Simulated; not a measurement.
# SF2 (sulfur difluoride) at B2PLYP/def2-TZVP

What is the vertical singlet–triplet gap of SF2 (sulfur difluoride) at B2PLYP/def2-TZVP? 

The results are computed with an electronic-structure code.

42 further runs of the same task are left out: 42 set aside as unsound or not needed.

**Experimental background.**

Sulfur difluoride (SF$_2$), free molecule

Sulfur difluoride is a bent triatomic molecule with a singlet ground state, $\tilde{X}\,^1A_1$ [5]. The data below refer to the gas, except for one set of vibrational frequencies measured in a matrix.

Microwave spectroscopy gives an S–F bond length of $1.5921$ Å and an F–S–F angle of $98.20^\circ$, as compiled in a reference work [2]. A second compilation lists $158.8$ pm and $98^\circ$ [1]. The two lengths differ by about $0.4$ pm, while the angles agree to the nearest degree.

The electric dipole moment is tabulated as $3.50 \times 10^{-30}$ C m [3] and as $1.05$ D [4], which are the same value to the precision quoted.

For the vibrational fundamentals of the ground state, a compilation of gas-phase spectroscopy gives $840$ cm$^{-1}$ for the symmetric stretch $\nu_1$, $357$ cm$^{-1}$ for the bend $\nu_2$ and $809$ cm$^{-1}$ for the antisymmetric stretch $\nu_3$ [7]. Later high-resolution work on the gas places $\nu_3$ a few wavenumbers higher. Compiled values for the matrix-isolated molecule are $825.4$, $357.5$ and $799.2$ cm$^{-1}$ in the same order [6]. The matrix values of the two stretches are thus lower by about $15$ and $10$ cm$^{-1}$, whereas the bend is almost unchanged. Anharmonicity puts the observed stretching fundamentals below the corresponding harmonic frequencies, by roughly $10$ cm$^{-1}$.

Three $5p$ Rydberg states have been observed by mass-selective (3+1) resonance-enhanced multiphoton ionization of $^{32}$SF$_2$, made by a pulsed discharge through SF$_6$ and argon in a molecular beam [5]. Their 0–0 band origins, given as three-photon energies above the vibrationless level of the ground state, are $71837$ cm$^{-1}$ for $\tilde{K}(5p_1)$, $72134$ cm$^{-1}$ for $\tilde{L}(5p_2)$ and $72336$ cm$^{-1}$ for $\tilde{M}(5p_3)$ [5]. These are energies between vibrational levels, and neither vertical excitation energies nor maxima of one-photon absorption. The symmetric S–F stretch, read from the band intervals of each progression, is $915$ cm$^{-1}$ in $\tilde{K}$, $912$ cm$^{-1}$ in $\tilde{L}$ and $926$ cm$^{-1}$ in $\tilde{M}$ [5]. These three frequencies describe the excited states and are to be compared with calculations on those states, not on the ground state.

Sources

[1] a printed reference work, on bonding and geometry of period 3 fluorides
[2] a printed reference work, on gas-phase molecular structures of inorganic molecules
[3] a printed reference work, on dipole and quadrupole moments of gas molecules
[4] a printed reference work, on electric dipole moments of small molecules
[5] "Observation of the 5p Rydberg states of sulfur difluoride radical by resonance-enhanced multiphoton ionization spectroscopy" (2008, arXiv:0808.1200)
[6] a printed reference work, on vibrational frequencies of triatomic metal halide molecules
[7] a printed reference work, on vibrational frequencies of triatomic metal halides

The runs below aren't set against these values.

### Step 1. The system as given

SF2: 3 atoms, total charge 0, spin state singlet. SMILES: `FSF`. Geometry: relaxed at PBE0-D4/def2-TZVP.

Bond lengths: F1–S2 1.590 Å, S2–F3 1.590 Å. Angles: F1–S2–F3 98.6°.

### Step 2. The energy at B2PLYP/def2-TZVP

Input file in.yaml:

```yaml
crystal:
  periodic: [false, false, false]
  atoms:
    - {symbol: F, position_ang: [0.440140, 1.116450, 0.365400]}
    - {symbol: S, position_ang: [-0.601990, 0.126530, -0.315250]}
    - {symbol: F, position_ang: [0.161840, -1.242970, -0.050150]}
basis:
  gaussian:
    orbitals: def2-TZVP
hamiltonian:
  xc: {name: B2PLYP}
accuracy: high
correlation:
  frozen_orbitals: {F: 1, S: 5}
output:
  orbitals: {seedname: orbitals}
```

On the command line:

```bash
dft run in.yaml --threads 1 --pin off --max-ram 3480MiB --events-out events.jsonl --progress --plain --runs-dir runs
```

Output:

```text
Warning: RAYON_NUM_THREADS=1 ignored (pool sized by the plan → 1); use --threads N
Functional definition: B2PLYP
  name "B2PLYP"
  parameter a = 0.53
  parameter c = 0.27
  exchange = (1 - a)*b88_x + a*exact_x
  correlation = (1 - c)*lyp_c + c*(mp2_os + mp2_ss)
1532 factors; integrals over basis functions are off by at most 3.3e-9 eV
mean field evaluation 1: about -16256.3399 eV, gradient 3.4e1 eV
mean field evaluation 2: about -16256.5856 eV, gradient 3.5e1 eV
mean field evaluation 4: about -16258.2973 eV, gradient 2.8e0 eV
mean field evaluation 8: about -16258.3204 eV, gradient 1.1e-1 eV
mean field evaluation 16: about -16258.3204 eV, gradient 6.0e-5 eV
mean field -16258.32041577 eV, -597.4822549941 hartree, gradient 1.3e-8 eV, S^2 0.000000; 0 other end points of the search recorded, 0 dependent functions left out
7 core orbitals not correlated: weight in the atoms' cores, before any rotation towards them, 1.000 or more for the frozen orbitals, at most 0.000 for the correlated occupied ones
reference -16258.32043206 eV, -597.4822555928 hartree; 10, 10 occupied and 82, 82 virtual orbitals, 1532 factors
second order -21.85021120 eV of doubles, -0.00000000 eV of singles
Total energy: -16264.21998908 eV, -597.6990603146 hartree
```

Run time: 6.9 s. Hardware: 1 thread of Arm Neoverse V1, shared host; peak memory 0.23 GiB.

### Step 3. The triplet

Changes to in.yaml since step 2:

```diff
@@ -9,7 +9,10 @@
     orbitals: def2-TZVP
+magnetization:
+  spin_polarized: true
+  initial_magnetization: 2
 hamiltonian:
   xc: {name: B2PLYP}
-accuracy: high
 correlation:
   frozen_orbitals: {F: 1, S: 5}
+accuracy: high
 output:
```

On the command line:

```bash
dft run in.yaml --threads 1 --pin off --max-ram 3480MiB --events-out events.jsonl --progress --plain --runs-dir runs
```

Output:

```text
Warning: RAYON_NUM_THREADS=1 ignored (pool sized by the plan → 1); use --threads N
[... 6 set-up lines as earlier in the session ...]
1532 factors; integrals over basis functions are off by at most 3.3e-9 eV
mean field evaluation 1: about -16253.6926 eV, gradient 2.5e1 eV
mean field evaluation 2: about -16253.7936 eV, gradient 2.5e1 eV
mean field evaluation 4: about -16255.6631 eV, gradient 2.6e0 eV
mean field evaluation 8: about -16255.7008 eV, gradient 9.0e-2 eV
mean field evaluation 16: about -16255.7009 eV, gradient 1.3e-4 eV
mean field evaluation 32: about -16255.6885 eV, gradient 1.3e0 eV
mean field -16255.70086946 eV, -597.3859884429 hartree, gradient 7.8e-8 eV, S^2 2.012419; 2 other end points of the search recorded, 0 dependent functions left out
7 core orbitals not correlated: weight in the atoms' cores, before any rotation towards them, 1.000 or more for the frozen orbitals, at most 0.000 for the correlated occupied ones
reference -16255.70088663 eV, -597.3859890738 hartree; 11, 9 occupied and 81, 83 virtual orbitals, 1532 factors
second order -21.71150028 eV of doubles, -0.00000000 eV of singles
Total energy: -16261.56299170 eV, -597.6014174618 hartree
```

Wall time 11 s (1 thread of Arm Neoverse V1, shared host); peak memory 0.31 GiB.

### Step 4. Outcome

At B2PLYP/def2-TZVP, 7 core orbitals frozen:

| quantity | value |
| --- | --- |
| singlet: total energy | -597.69906 Eh |
| singlet: HOMO energy (SCF part's orbitals) | -8.56 eV |
| singlet: LUMO energy (SCF part's orbitals) | -0.12 eV |
| singlet: HOMO–LUMO gap (SCF part's orbitals) | 8.44 eV |
| triplet: total energy | -597.60142 Eh |
| triplet: HOMO energy (SCF part's orbitals) (highest over α and β) | -5.93 eV |
| triplet: LUMO energy (SCF part's orbitals) (lowest over α and β) | -2.71 eV |
| triplet: ⟨S²⟩ | 2.012 |
| vertical energy of the triplet above the singlet | 2.657 eV |

At this shape the triplet lies 2.66 eV (256 kJ/mol) above the singlet.
